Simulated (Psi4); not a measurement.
# doublet [BF3]+ at 4 levels

Aim: a comparison of 4 runs (UHF/3-21G, UB3LYP/6-31G*, UDSD-PBEP86/aug-cc-pVDZ, UTPSSh/aug-cc-pVDZ) of doublet [BF3]+. 

Program for the calculation: Psi4 1.11.

2 further runs of the same task are left out: 1 that didn't finish, 1 set aside as unsound or not needed.

**Experimental background.**

Boron trifluoride is a planar molecule of $D_{3h}$ symmetry. A compiled B–F distance, obtained from electron diffraction and infrared data, is $1.313$ Å [8].

Compiled vibrational fundamentals for the isotopologue $^{10}$BF$_3$ are $888\ \mathrm{cm^{-1}}$ for $\nu_1$ ($A_1'$), $718\ \mathrm{cm^{-1}}$ for $\nu_2$ ($A_2''$), $1505\ \mathrm{cm^{-1}}$ for $\nu_3$ ($E'$) and $482\ \mathrm{cm^{-1}}$ for $\nu_4$ ($E'$) [6]. In absolute terms the boron mass matters most for $\nu_3$, which lies some $50\ \mathrm{cm^{-1}}$ lower in the more abundant $^{11}$BF$_3$, whereas $\nu_1$ leaves the boron atom at rest and is almost unaffected. Compared with a static calculation, vibrational averaging lengthens the bond by a few thousandths of an ångström, and anharmonicity places the fundamentals about 1–2 % below the harmonic wavenumbers.

The compiled enthalpy of formation of the gas from the elements is $-271.082\ \mathrm{kcal\,mol^{-1}}$ at 0 K [1] and $-1135.95 \pm 0.8\ \mathrm{kJ\,mol^{-1}}$ at 298.15 K [2]. The standard molar entropy of the gas at 298.15 K is given as $254.12\ \mathrm{J\,mol^{-1}\,K^{-1}}$ [5].

Compiled ionisation energies from ultraviolet photoelectron spectroscopy cover four bands. The first, assigned to $1a_2'$, has an adiabatic energy of $15.57 \pm 0.02$ eV and a vertical energy of $15.95 \pm 0.02$ eV [4]. In the same order, the values are $16.30 \pm 0.01$ and $16.67 \pm 0.01$ eV for $1e''$, $16.92 \pm 0.01$ and $17.14 \pm 0.01$ eV for $3e'$, and $18.98 \pm 0.01$ and $19.13 \pm 0.02$ eV for $1a_2''$ [4]. The assignment of the first three bands is disputed: another study gives them to $3e'$, $1a_2'$ and $1e''$, in that order [4]. The gap between adiabatic and vertical energies narrows from $0.38$ eV in the first band to $0.15$ eV in the last.

Vacuum-ultraviolet absorption was measured with synchrotron radiation on gas enriched in $^{10}$B, at pressures up to 101 kPa; the uncertainty of $\pm 0.25$ nm on each peak reflects the spectrometer resolution [3]. The absorption in this range is very weak. Peaks occur at $137.88$, $139.41$ and $140.76$ nm in one band, and at $154.56$, $157.37$ and $159.95$ nm in a second [3]. A third band has peaks at $193.97$, $195.59$, $197.04$, $198.62$, $200.16$, $201.70$ and $203.37$ nm, tentatively read as a vibrational series of a transition that changes the molecular symmetry [3]. Neighbouring peaks in this band are about $0.05$ eV apart; if the reading is right, they mark vibronic levels, and no single one gives the vertical excitation energy. At shorter wavelengths, earlier work quoted in the same paper found its longest-wavelength distinctive feature at 95 nm, with a peak cross section of 45 Mb [3].

The compiled average dipole polarizability of the ground state is $3.31 \times 10^{-24}\ \mathrm{cm^3}$ [7]. This is well above the usual electronic polarizability, about $2.4 \times 10^{-24}\ \mathrm{cm^3}$, and is unsuited to comparison with a purely electronic result.

Compiled nuclear magnetic resonance data give a $^{19}$F shift of $-131$ ppm relative to CFCl$_3$, a $^{11}$B shift of $10$ ppm relative to Et$_2$O·BF$_3$, and a one-bond $^{11}$B–$^{19}$F coupling of $15$ Hz [9].

Sources

[1] a printed reference work, on thermochemical data of barium, beryllium, bismuth, boron compounds
[2] a printed reference work, on standard thermochemical values of elements and compounds
[3] "High-resolution, vacuum-ultraviolet absorption spectrum of boron trifluoride" (2014, arXiv:1410.4737)
[4] a printed reference work, on ultraviolet photoelectron ionization energies of small molecules
[5] a printed reference work, on thermodynamic functions of common elements and compounds
[6] a printed reference work, on vibrational frequencies of planar XY3 molecules and ions
[7] a printed reference work, on average electric dipole polarizabilities of molecules
[8] a printed reference work, on gas-phase structures of small inorganic molecules
[9] a printed reference work, on NMR chemical shifts and coupling constants of heteronuclei

This is context; the session makes no direct comparison.

### 1 The molecule

The species is [BF3]+ (4 atoms), meant as a doublet with charge +1. As SMILES of the parent species, `FB(F)F`. Geometry: relaxed at PBE0-D4/def2-TZVP. That shape belongs to the parent species and isn't relaxed for this state.

Bond lengths: F1–B2 1.311 Å, B2–F3 1.311 Å, B2–F4 1.311 Å. Angles: F1–B2–F3 120.0°, F1–B2–F4 120.0°, F3–B2–F4 120.0°.

### 2 The energy at UHF/3-21G (run 1)

calc.py

```python
import psi4

psi4.set_memory('2200 MB')
psi4.set_num_threads(1)
psi4.core.set_output_file('run.log', False)

m = psi4.geometry("""
1 2
F
B 1 1.311142
F 2 1.31115 1 120.00173
F 2 1.311149 1 120.00116 3 179.99649
symmetry c1
""")

psi4.set_options({
    'basis': '3-21G',
    'reference': 'uhf',
    'puream': True,
    'e_convergence': 1e-09,
    'd_convergence': 1e-08,
    'scf_type': 'pk',
    'maxiter': 100,
})

e_tot, wfn = psi4.energy("hf", return_wfn=True)
psi4.oeprop(wfn, "MAYER_INDICES", "DIPOLE", "QUADRUPOLE")
print(f'hf energy: {e_tot:.10f} Eh')
```

Started as:

```
python calc.py
```

run.log:

```text
[...]
  Running in c1 symmetry.
[...]
  Nuclear repulsion =  111.109151371812246
[...]
  Multiplicity = 2
[...]
  Nalpha       = 16
  Nbeta        = 15
[...]
    Number of basis functions: 36
[...]
   @UHF iter   1:  -320.80061248698280   -2.93836e-01   8.14613e-03 DIIS/ADIIS
[...]
   @UHF iter  14:  -320.85622570722501   -5.11591e-13   4.96898e-09 DIIS
[...]
   @S^2 Observed:                7.776899351E-01
[...]
  @UHF Final Energy:  -320.85622570722501
   => Energetics <=
    Nuclear Repulsion Energy =            111.1091513718122457
    One-Electron Energy =                -657.0205802001744360
    Two-Electron Energy =                 225.0552031211371968
    Total Energy =                       -320.8562257072250077
  UHF NO Occupations:
  HONO-2 :   14  A 1.9933781
  HONO-1 :   15  A 1.9933762
[...]
 Multipole Moments:
 ------------------------------------------------------------------------------------
     Multipole            Electronic (a.u.)      Nuclear  (a.u.)        Total (a.u.)
 ------------------------------------------------------------------------------------
 L = 1.  Multiply by 2.5417464519 to convert [e a0] to [Debye]
 Dipole X            :         -0.0000672            0.0000079           -0.0000593
 Dipole Y            :         -0.0000136            0.0000006           -0.0000130
 Dipole Z            :         -0.0001496            0.0000074           -0.0001422
 Magnitude           :                                                    0.0001546
 L = 2.  Multiply by 1.3450342976 to convert [e a0^2] to [Debye ang]
 Quadrupole XX       :        -11.7616872            0.0000001          -11.7616871
 Quadrupole XY       :         -0.0025723            0.0025385           -0.0000338
[...]
```

The script printed:

```text
hf energy: -320.8562257072 Eh
```

Run time: 4.5 s. Hardware: 1 thread of Intel Xeon at 2.50GHz (Skylake/Cascade Lake), shared host; peak memory 0.18 GiB.

### 3 Energy and gradient at UB3LYP/6-31G(d) (spherical functions) (run 2)

input.json

```json
{
  "schema_name": "qcschema_input",
  "schema_version": 1,
  "molecule": {
    "schema_name": "qcschema_molecule",
    "schema_version": 2,
    "symbols": ["F", "B", "F", "F"],
    "geometry": [1.02776535, 0.39824088, 2.21906759, 3.779e-05, 0.0, 1.89e-05, -0.50109868, -2.31209881, -0.73627509, -0.52672336, 1.91385793, -1.4827925],
    "molecular_charge": 1,
    "molecular_multiplicity": 2,
    "fix_symmetry": "c1",
    "fix_com": true,
    "fix_orientation": true
  },
  "driver": "gradient",
  "model": {
    "method": "b3lyp",
    "basis": "6-31G*"
  },
  "keywords": {
    "reference": "uks",
    "puream": true,
    "e_convergence": 1e-09,
    "d_convergence": 1e-08,
    "scf_type": "pk",
    "dft_radial_points": 99,
    "dft_spherical_points": 590,
    "maxiter": 100,
    "scf_properties": ["MAYER_INDICES", "LOWDIN_CHARGES", "MULLIKEN_CHARGES"]
  }
}
```

Started as:

```
psi4 --qcschema input.json -n 1 --memory 2200MB
```

stdout:

```text
[...]
  Running in c1 symmetry.
[...]
  Nuclear repulsion =  111.109146357298144
[...]
  Multiplicity = 2
[...]
  Nalpha       = 16
  Nbeta        = 15
[...]
    Number of basis functions: 56
[...]
   @UKS iter   1:  -323.98801017562732    1.04015e-01   3.84485e-03 ADIIS/DIIS
[...]
   @UKS iter  11:  -324.00539220985883   -2.55795e-12   9.83104e-10 DIIS
[...]
   @S^2 Observed:                7.547394743E-01
[...]
  @UKS Final Energy:  -324.00539220985883
   => Energetics <=
    Nuclear Repulsion Energy =            111.1091463572981439
    One-Electron Energy =                -660.5075437943079351
    Two-Electron Energy =                 253.7449400127873105
    DFT Exchange-Correlation Energy =     -28.3519347856363773
    Empirical Dispersion Energy =           0.0000000000000000
    VV10 Nonlocal Energy =                  0.0000000000000000
    Total Energy =                       -324.0053922098588259
[...]
  -Total Gradient:
     Atom            X                  Y                   Z
    ------   -----------------  -----------------  -----------------
       1       -0.003396114469    -0.001316191855    -0.007328869769
       2        0.000002798317     0.000000377373    -0.000004544424
       3        0.001662936661     0.007635069624     0.002453271540
       4        0.001729953700    -0.006331070035     0.004881145952
[...]
```

The result, in JSON:

```text
{
 "driver": "gradient",
 "model": {
  "method": "b3lyp",
  "basis": "6-31G*"
 },
 "success": true,
 "return_result": [-0.003396114469415179, -0.0013161918550724377, -0.007328869768541579, 2.7983168026630647e-06, 3.773728390675257e-07, -4.544423952306282e-06, 0.0016629366612357643, 0.007635069623704915, 0.002453271540158286, 0.0017299536995852433, -0.0063310700348175875, 0.004881145951726729],
 "properties": {
  "calcinfo_nbasis": 56,
  "calcinfo_nmo": 56,
  "calcinfo_nalpha": 16,
  "calcinfo_nbeta": 15,
  "calcinfo_natom": 4,
  "nuclear_repulsion_energy": 111.10914635729814,
  "return_energy": -324.0053922098588,
  "return_gradient": [-0.003396114469415179, -0.0013161918550724377, -0.007328869768541579, 2.7983168026630647e-06, 3.773728390675257e-07, -4.544423952306282e-06, 0.0016629366612357643, 0.007635069623704915, 0.002453271540158286, 0.0017299536995852433, -0.0063310700348175875, 0.004881145951726729],
  "scf_one_electron_energy": -660.5075437943079,
  "scf_two_electron_energy": 253.7449400127873,
  "scf_xc_energy": -28.351934785636377,
  "scf_dipole_moment": [1.875500907136396e-05, -5.461788343319451e-06, -3.747172999452042e-05],
  "scf_total_energy": -324.0053922098588,
  "scf_total_gradient": [-0.003396114469415179, -0.0013161918550724377, -0.007328869768541579, 2.7983168026630647e-06, 3.773728390675257e-07, -4.544423952306282e-06, 0.0016629366612357643, 0.007635069623704915, 0.002453271540158286, 0.0017299536995852433, -0.0063310700348175875, 0.004881145951726729],
  "scf_iterations": 11
 }
}
```

Wall time 26 s (1 thread of Intel Xeon at 2.50GHz (Skylake/Cascade Lake), shared host); peak memory 0.56 GiB.

Run 3 isn't shown in full; the table further down has it.

### 4 Energy and forces at UTPSSh/aug-cc-pVDZ (run 4)

bf3.json

```json
{
 "schema_name": "qcschema_input",
 "schema_version": 1,
 "molecule": {
  "schema_name": "qcschema_molecule",
  "schema_version": 2,
  "symbols": ["F", "B", "F", "F"],
  "geometry": [1.02776535, 0.39824088, 2.21906759, 3.779e-05, 0.0, 1.89e-05, -0.50109868, -2.31209881, -0.73627509, -0.52672336, 1.91385793, -1.4827925],
  "molecular_charge": 1,
  "molecular_multiplicity": 2,
  "fix_symmetry": "c1",
  "fix_com": true,
  "fix_orientation": true
 },
 "driver": "gradient",
 "model": {
  "method": "tpssh",
  "basis": "aug-cc-pVDZ"
 },
 "keywords": {
  "reference": "uks",
  "puream": true,
  "e_convergence": 1e-09,
  "d_convergence": 1e-08,
  "scf_type": "pk",
  "dft_radial_points": 99,
  "dft_spherical_points": 590,
  "maxiter": 100,
  "scf_properties": ["MULLIKEN_CHARGES", "MAYER_INDICES", "DIPOLE"]
 }
}
```

Started as:

```
psi4 --qcschema bf3.json -n 1 --memory 2200MB
```

stdout:

```text
[...]
  Running in c1 symmetry.
[...]
  Nuclear repulsion =  111.109146357298144
[...]
  Multiplicity = 2
[...]
  Nalpha       = 16
  Nbeta        = 15
[...]
    Number of basis functions: 92
[...]
   @UKS iter   1:  -324.01910222360328    4.08299e-02   2.66428e-03 ADIIS/DIIS
[...]
   @UKS iter  11:  -324.03717950219391   -1.87583e-12   1.28854e-09 DIIS
[...]
   @S^2 Observed:                7.540906592E-01
[...]
  @UKS Final Energy:  -324.03717950219391
   => Energetics <=
    Nuclear Repulsion Energy =            111.1091463572981439
    One-Electron Energy =                -660.2674195600424127
    Two-Electron Energy =                 256.8167434968192993
    DFT Exchange-Correlation Energy =     -31.6956497962689809
    Empirical Dispersion Energy =           0.0000000000000000
    VV10 Nonlocal Energy =                  0.0000000000000000
    Total Energy =                       -324.0371795021939079
[...]
  Mulliken Charges: (a.u.)
   Center  Symbol    Alpha    Beta     Spin     Total
       1     F     4.69330  4.33111  0.36219 -0.02441
       2     B     1.92007  2.00675 -0.08668  1.07318
       3     F     4.69332  4.33107  0.36224 -0.02439
       4     F     4.69332  4.33107  0.36225 -0.02439
   Total alpha = 16.00000, Total beta = 15.00000, Total charge =  1.00000
  Mayer Bond Indices:
  Total Bond Index:
  Irrep: 1 Size: 4 x 4
[...]
  -Total Gradient:
     Atom            X                  Y                   Z
    ------   -----------------  -----------------  -----------------
       1       -0.008064775980    -0.003125132591    -0.017408905462
       2        0.000003109239     0.000000472553    -0.000003808590
       3        0.003945569469     0.018134029613     0.005812789352
       4        0.004117965422    -0.015032175364     0.011607831003
[...]
```

The result, in JSON:

```text
{
 "driver": "gradient",
 "model": {
  "method": "tpssh",
  "basis": "aug-cc-pVDZ"
 },
 "success": true,
 "return_result": [-0.00806477597960159, -0.0031251325911776096, -0.01740890546185908, 3.109239467759336e-06, 4.7255294802621666e-07, -3.8085898528836534e-06, 0.003945569468562518, 0.018134029612997482, 0.0058127893516051465, 0.004117965421994316, -0.01503217536439938, 0.011607831002674457],
 "properties": {
  "calcinfo_nbasis": 92,
  "calcinfo_nmo": 92,
  "calcinfo_nalpha": 16,
  "calcinfo_nbeta": 15,
  "calcinfo_natom": 4,
  "nuclear_repulsion_energy": 111.10914635729814,
  "return_energy": -324.0371795021939,
  "return_gradient": [-0.00806477597960159, -0.0031251325911776096, -0.01740890546185908, 3.109239467759336e-06, 4.7255294802621666e-07, -3.8085898528836534e-06, 0.003945569468562518, 0.018134029612997482, 0.0058127893516051465, 0.004117965421994316, -0.01503217536439938, 0.011607831002674457],
  "scf_one_electron_energy": -660.2674195600424,
  "scf_two_electron_energy": 256.8167434968193,
  "scf_xc_energy": -31.69564979626898,
  "scf_dipole_moment": [2.101603537751906e-05, -4.3070302409020655e-06, -2.91015364037861e-05],
  "scf_total_energy": -324.0371795021939,
  "scf_total_gradient": [-0.00806477597960159, -0.0031251325911776096, -0.01740890546185908, 3.109239467759336e-06, 4.7255294802621666e-07, -3.8085898528836534e-06, 0.003945569468562518, 0.018134029612997482, 0.0058127893516051465, 0.004117965421994316, -0.01503217536439938, 0.011607831002674457],
  "scf_iterations": 11
 }
}
```

Wall time 98 s (1 thread of Intel Xeon at 2.50GHz (Skylake/Cascade Lake), shared host); peak memory 1.1 GiB.

### 5 All runs side by side

```csv
run,level,task,integration grid,energy (Eh),HOMO energy (eV),LUMO energy (eV),⟨S²⟩,wall time
1,UHF/3-21G,energy,–,-320.856226,-23.81,-15.51,0.778,4.5 s
2,UB3LYP/6-31G* (spherical functions),gradient,99 radial × 590 angular,-324.005392,-20.98,-18.34,0.755,26 s
3,UDSD-PBEP86/aug-cc-pVDZ (density fitting for correlation),energy,99 radial × 590 angular,-323.507541,-23.05,-16.53,0.774,26 s
4,UTPSSh/aug-cc-pVDZ,gradient,99 radial × 590 angular,-324.037180,-20.58,-18.66,0.754,98 s
```

### 6 Outcome

```
                                 quantity          value
                      run 4: total energy  -324.03718 Eh
run 4: HOMO energy (highest over α and β)      -20.58 eV
 run 4: LUMO energy (lowest over α and β)      -18.66 eV
                              run 4: ⟨S²⟩          0.754
          run 4: largest force on an atom     1.000 eV/Å
```

What this shows: Totals of different functionals can't be ranked against each other. All runs together took 2.6 min, the longest 98 s.
